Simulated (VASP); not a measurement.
# AlP (F-43m) in VASP: single point with LDA

Aim: the single point of AlP with LDA.

All numbers are computed with VASP 6.6.1; they aren't measurements. Logs are shortened: lines on timing, memory, paths and dates and some standing lists are left out, and cuts for length are marked.

**Experimental background.**

A printed reference work, data compilation reports, for a bulk crystal of AlP at 4.2 K: band gap 2.505 eV (indirect).

The runs below are set against these values where they give the same quantity.

### 1 The cell of the first run

It takes space group F-43m (No. 216, cubic). Conventional cell: a = 5.451 Å, b = 5.451 Å, c = 5.451 Å, α = 90.00°, β = 90.00°, γ = 90.00°. Al (site symmetry -43m) has 4 P at 2.36 Å within 3.1 Å. Within 3.1 Å of P (site symmetry -43m) lie 4 Al at 2.36 Å.

### 2 Single point, LDA

Input file INCAR:

```
PREC = Accurate
ENCUT = 500
EDIFF = 1E-6
ISMEAR = 0
SIGMA = 0.01
LREAL = False
LASPH = True
NELM = 120
ALGO = Normal
ISIF = 2
LWAVE = False
LCHARG = False
NBANDS = 11
GGA_COMPAT = False
LUSENCCL = False
```

Input file KPOINTS:

```
regular mesh
0
Gamma
  8 8 8
```

Input file POSCAR:

```
AlP
1.0
    0.0000000000      2.7255000000      2.7255000000
    2.7255000000      0.0000000000      2.7255000000
    2.7255000000      2.7255000000      0.0000000000
Al P
1 1
Direct
    0.0000000000      0.0000000000      0.0000000000
    0.7500000000      0.7500000000      0.7500000000
```

Potentials or basis: VASP PAW LDA potentials, release 64 (Al, P).

On the command line:

```
$ cat potpaw_LDA.64/Al/POTCAR potpaw_LDA.64/P/POTCAR > POTCAR
$ mpirun -np 1 vasp_std > vasp.out
```

OUTCAR:

```text
PREC = Accurate
   ENCUT = 500
   EDIFF = 1E-6
   ISMEAR = 0
   LREAL = False
   LASPH = True
   NELM = 120
   ISIF = 2

 ion  position               nearest neighbor table
   1  0.000  0.000  0.000-   2 2.36   2 2.36   2 2.36   2 2.36
   2  0.750  0.750  0.750-   1 2.36   1 2.36   1 2.36   1 2.36

  LATTYP: Found a face centered cubic cell.
 ALAT       =     5.4510000000

  Lattice vectors:

 A1 = (   0.0000000000,   2.7255000000,   2.7255000000)
 A2 = (   2.7255000000,   0.0000000000,   2.7255000000)
 A3 = (   2.7255000000,   2.7255000000,   0.0000000000)

Analysis of symmetry for initial positions (statically):
=====================================================================
 Subroutine PRICEL returns:
 Original cell was already a primitive cell.

 Routine SETGRP: Setting up the symmetry group for a
 face centered cubic supercell.

 Subroutine GETGRP returns: Found 24 space group operations
 (whereof 24 operations were pure point group operations)
 out of a pool of 48 trial point group operations.

The static configuration has the point symmetry T_d .

Analysis of symmetry for dynamics (positions and initial velocities):
=====================================================================
 Subroutine PRICEL returns:
 Original cell was already a primitive cell.

 Routine SETGRP: Setting up the symmetry group for a
 face centered cubic supercell.

 Subroutine GETGRP returns: Found 24 space group operations
 (whereof 24 operations were pure point group operations)
 out of a pool of 48 trial point group operations.

The dynamic configuration has the point symmetry T_d .

 Subroutine INISYM returns: Found 24 space group operations
 (whereof 24 operations are pure point group operations),
 and found     1 'primitive' translations

----------------------------------------------------------------------------------------

                                     Primitive cell

  volume of cell :      40.4919

  direct lattice vectors                    reciprocal lattice vectors
     0.000000000  2.725500000  2.725500000    -0.183452578  0.183452578  0.183452578
     2.725500000  0.000000000  2.725500000     0.183452578 -0.183452578  0.183452578
     2.725500000  2.725500000  0.000000000     0.183452578  0.183452578 -0.183452578

  length of vectors
     3.854439064  3.854439064  3.854439064     0.317749185  0.317749185  0.317749185

  position of ions in fractional coordinates (direct lattice)
     0.000000000  0.000000000  0.000000000
     0.750000000  0.750000000  0.750000000

  ion indices of the primitive-cell ions
   primitive index   ion index
                 1           1
                 2           2

----------------------------------------------------------------------------------------

 KPOINTS: regular mesh

Automatic generation of k-mesh.
 Grid dimensions read from file:
 generate k-points for:    8    8    8

 Generating k-lattice:

  Cartesian coordinates                     Fractional coordinates (reciprocal lattice)
    -0.022931572  0.022931572  0.022931572     0.125000000  0.000000000  0.000000000
     0.022931572 -0.022931572  0.022931572     0.000000000  0.125000000  0.000000000
     0.022931572  0.022931572 -0.022931572     0.000000000  0.000000000  0.125000000

  Length of vectors
     0.039718648  0.039718648  0.039718648

  Shift w.r.t. Gamma in fractional coordinates (k-lattice)
     0.000000000  0.000000000  0.000000000

 Subroutine IBZKPT returns following result:
 ===========================================

 Found     29 irreducible k-points:

 Following reciprocal coordinates:
            Coordinates               Weight
  0.000000  0.000000  0.000000      1.000000
  0.125000  0.000000  0.000000      8.000000
  0.250000  0.000000  0.000000      8.000000
  0.375000  0.000000  0.000000      8.000000
  0.500000  0.000000  0.000000      4.000000
  0.125000  0.125000  0.000000      6.000000
[... 16 lines left out ...]
  0.500000  0.250000  0.125000     48.000000
 -0.375000  0.250000  0.125000     24.000000
 [... further k-points ...]
   k-points           NKPTS =     29   k-points in BZ     NKDIM =     29   number of bands    NBANDS=     11
   number of dos      NEDOS =    301   number of ions     NIONS =      2
   total plane-waves  NPLWV =  21952
   dimension x,y,z NGX =    28 NGY =   28 NGZ =   28
   dimension x,y,z NGXF=    56 NGYF=   56 NGZF=   56
   ions per type =               1   1
   NGX,Y,Z   is equivalent  to a cutoff of  12.08, 12.08, 12.08 a.u.
   NGXF,Y,Z  is equivalent  to a cutoff of  24.15, 24.15, 24.15 a.u.
 SYSTEM =  unknown system
   PREC   = accura    normal or accurate (medium, high low for compatibility)
   ISTART =      0    job   : 0-new  1-cont  2-samecut
   ICHARG =      2    charge: 1-file 2-atom 10-const
   ISPIN  =      1    spin polarized calculation?
   LNONCOLLINEAR =      F non collinear calculations
   LSORBIT =      F    spin-orbit coupling
   LASPH  =      T    aspherical Exc in radial PAW
   ENCUT  =  500.0 eV  36.75 Ry    6.06 a.u.   7.03  7.03  7.03*2*pi/ulx,y,z
   NELM   =    120;   NELMIN=  2; NELMDL= -5     # of ELM steps
   EDIFF  = 0.1E-05   stopping-criterion for ELM
   LREAL  =      F    real-space projection
   EDIFFG = 0.1E-04   stopping-criterion for IOM
   NSW    =      0    number of steps for IOM
   IBRION =     -1    ionic relax: 0-MD 1-quasi-New 2-CG
   NFREE  =      0    steps in history (QN), initial steepest desc. (CG)
   ISIF   =      2    stress and relaxation
   ISYM   =      2    0-nonsym 1-usesym 2-fastsym
   POTIM  = 0.5000    time-step for ionic-motion
   TEBEG  =    0.0;   TEEND  =   0.0 temperature during run
   PSTRESS=    0.0 pullay stress
   NELECT =       8.0000    total number of electrons
   NUPDOWN=      -1.0000    fix difference up-down
   EMIN   =  10.00;   EMAX   =-10.00  energy-range for DOS
   EFERMI =   0.00;   METHOD = LEGACY
   ISMEAR =     0;   SIGMA  =   0.01  broadening in eV -4-tet -1-fermi 0-gaus
   EFERMI_NEDOS =   21; number of points for ismear=-14 and -15
   IALGO  =     38    algorithm
   IMIX   =      4    mixing-type and parameters
     AMIX     =   0.40;   BMIX     =  1.00
     AMIX_MAG =   1.60;   BMIX_MAG =  1.00
  volume/ion in A,a.u.               =      20.25       136.63
  Fermi-wavevector in a.u.,A,eV,Ry     =   0.953488  1.801831 12.369596  0.909140
  Thomas-Fermi vector in A             =   2.082148
   LORBIT       =      0    0 simple, 1 ext, 2 COOP (PROOUT), +10 PAW based schemes
   GGA     = CA    functional components
   LHFCALC =     F    Hartree Fock is set to
   AEXX    =    0.0000 exact exchange contribution
   IVDW    =     0    specifies the selected vdW correction
   LEPSILON=     F    determine dielectric tensor
   LRPA    =     F    only Hartree local field effects (RPA)
 non-spin polarized calculation
 Gauss-broadening in eV      SIGMA  =   0.01
  energy-cutoff  :      500.00
  volume of cell :       40.49
 maximum number of plane-waves:      1056
   NGX = 13   NGY = 13   NGZ = 13

 number of electron       8.0000000 magnetization

 Free energy of the ion-electron system (eV)
  ---------------------------------------------------
  ext. energy  EPLUGINS =         0.00000000
  ---------------------------------------------------
  free energy    TOTEN  =       -11.41143129 eV

  energy without entropy =      -11.41143129  energy(sigma->0) =      -11.41143129

 E-fermi :   4.5862     XC(G=0):  -9.4679

 val. band max:        4.4959602015   @ k =   0.0000   0.0000   0.0000
 cond. band min:       5.9280716636   @ k =   0.5000   0.5000   0.0000
 fundamental gap:      1.4321114621
 Fermi energy:         4.5861779391

 k-point     1 :       0.0000    0.0000    0.0000
  band No.  band energies     occupation
      1      -7.0379      2.00000
      2       4.4960      2.00000
      3       4.4960      2.00000
      4       4.4960      2.00000
      5       7.6567      0.00000
      6       8.9752      0.00000
      7       8.9752      0.00000
      8       8.9752      0.00000
      9      13.3143      0.00000
     10      13.3143      0.00000
     11      14.5133      0.00000

 k-point     2 :       0.1250    0.0000    0.0000
  band No.  band energies     occupation
      1      -6.8635      2.00000
      2       3.2472      2.00000
      3       4.3452      2.00000
      4       4.3452      2.00000
      5       8.0862      0.00000
      6       9.2608      0.00000
      7       9.2608      0.00000
      8       9.4885      0.00000
      9      12.8004      0.00000
     10      12.8004      0.00000
     11      15.1671      0.00000

 k-point     3 :       0.2500    0.0000    0.0000
  band No.  band energies     occupation
      1      -6.3719      2.00000
      2       1.2768      2.00000
      3       4.0474      2.00000
      4       4.0474      2.00000
      5       7.6993      0.00000
      6       9.5663      0.00000
      7       9.5663      0.00000
      8      11.3084      0.00000
      9      12.7651      0.00000
     10      12.7651      0.00000
     11      14.6541      0.00000

 k-point     4 :       0.3750    0.0000    0.0000
  band No.  band energies     occupation
      1      -5.7078      2.00000
      2      -0.3832      2.00000
      3       3.8105      2.00000
      4       3.8105      2.00000
      5       7.3181      0.00000
      6       9.3734      0.00000
      7       9.3734      0.00000
      8      12.4969      0.00000
      9      14.1606      0.00000
     10      14.1606      0.00000
     11      14.9400      0.00000
[... 239 lines left out ...]
 k-point    22 :       0.3750    0.2500    0.1250
  band No.  band energies     occupation
      1      -5.9552      2.00000
      2       0.9571      2.00000
      3       2.5627      2.00000
      4       3.5670      2.00000
      5       8.2441      0.00000
      6       9.2271      0.00000
      7       9.8382      0.00000
      8      11.2281      0.00000
      9      12.7698      0.00000
     10      15.2191      0.00000
     11      17.2791      0.00000

 k-point    23 :       0.5000    0.2500    0.1250
  band No.  band energies     occupation
      1      -5.3458      2.00000
      2      -0.1688      2.00000
      3       1.9892      2.00000
      4       3.1763      2.00000
      5       8.3451      0.00000
      6       9.1855      0.00000
      7      10.4396      0.00000
      8      11.5221      0.00000
      9      13.8969      0.00000
     10      15.7142      0.00000
     11      17.2336      0.00000

 k-point    24 :      -0.3750    0.2500    0.1250
  band No.  band energies     occupation
      1      -5.0095      2.00000
      2      -0.7401      2.00000
      3       1.8538      2.00000
      4       2.9858      2.00000
      5       8.3443      0.00000
      6       8.9135      0.00000
      7      11.3115      0.00000
      8      12.1096      0.00000
      9      13.3895      0.00000
     10      15.8507      0.00000
     11      17.1634      0.00000

 [... further k-points ...]

------------------------ aborting loop because EDIFF is reached ----------------------------------------

  FORCE on cell =-STRESS in cart. coord.  units (eV):
  Direction    XX          YY          ZZ          XY          YZ          ZX
  --------------------------------------------------------------------------------------
  -------------------------------------------------------------------------------------
  Total       -0.1977915     -0.1977915     -0.1977915      0.0000000     -0.0000000     -0.0000000
  in kB       -7.8261784     -7.8261784     -7.8261784      0.0000000     -0.0000000     -0.0000000
  external PRESSURE =      -7.8261784 kB  Pullay stress =       0.0000000 kB

 VOLUME and BASIS-vectors are now :
 -----------------------------------------------------------------------------
  energy-cutoff  :      500.00
  volume of cell :       40.49
      direct lattice vectors                 reciprocal lattice vectors
     0.000000000  2.725500000  2.725500000    -0.183452578  0.183452578  0.183452578
     2.725500000  0.000000000  2.725500000     0.183452578 -0.183452578  0.183452578
     2.725500000  2.725500000  0.000000000     0.183452578  0.183452578 -0.183452578

 POSITION                                       TOTAL-FORCE (eV/Angst)
 -----------------------------------------------------------------------------------
      0.00000      0.00000      0.00000        -0.000000     -0.000000     -0.000000
      4.08825      4.08825      4.08825         0.000000      0.000000      0.000000
 -----------------------------------------------------------------------------------
    total drift:                                0.000000      0.000000      0.000000

  FREE ENERGIE OF THE ION-ELECTRON SYSTEM (eV)
  ---------------------------------------------------
  free  energy   TOTEN  =       -11.4114312931 eV

  energy  without entropy=      -11.4114312931  energy(sigma->0) =      -11.41143129
```

Wall time 31 s (1 × NVIDIA H100 80GB with 1 thread of AMD EPYC 7R13 (Zen 3), shared host); peak memory 1.2 GiB.

What came out:

| Property | Result |
| --- | --- |
| Free energy | -11.4114 eV |
| Pressure | -0.8 GPa |
| Band gap on the k mesh | 1.43 eV (least direct gap 3.16 eV) |

### 3 How close it comes

Step 2. Against the measured gap of AlP, 2.505 eV (indirect; 4.2 K; a printed reference work, data compilation), the calculated 1.43 eV is off by -1.07 eV. The value is that of LDA on a finite k mesh, which can miss the band edges, without temperature or zero-point motion. Semilocal functionals fall short of measured gaps as a rule.
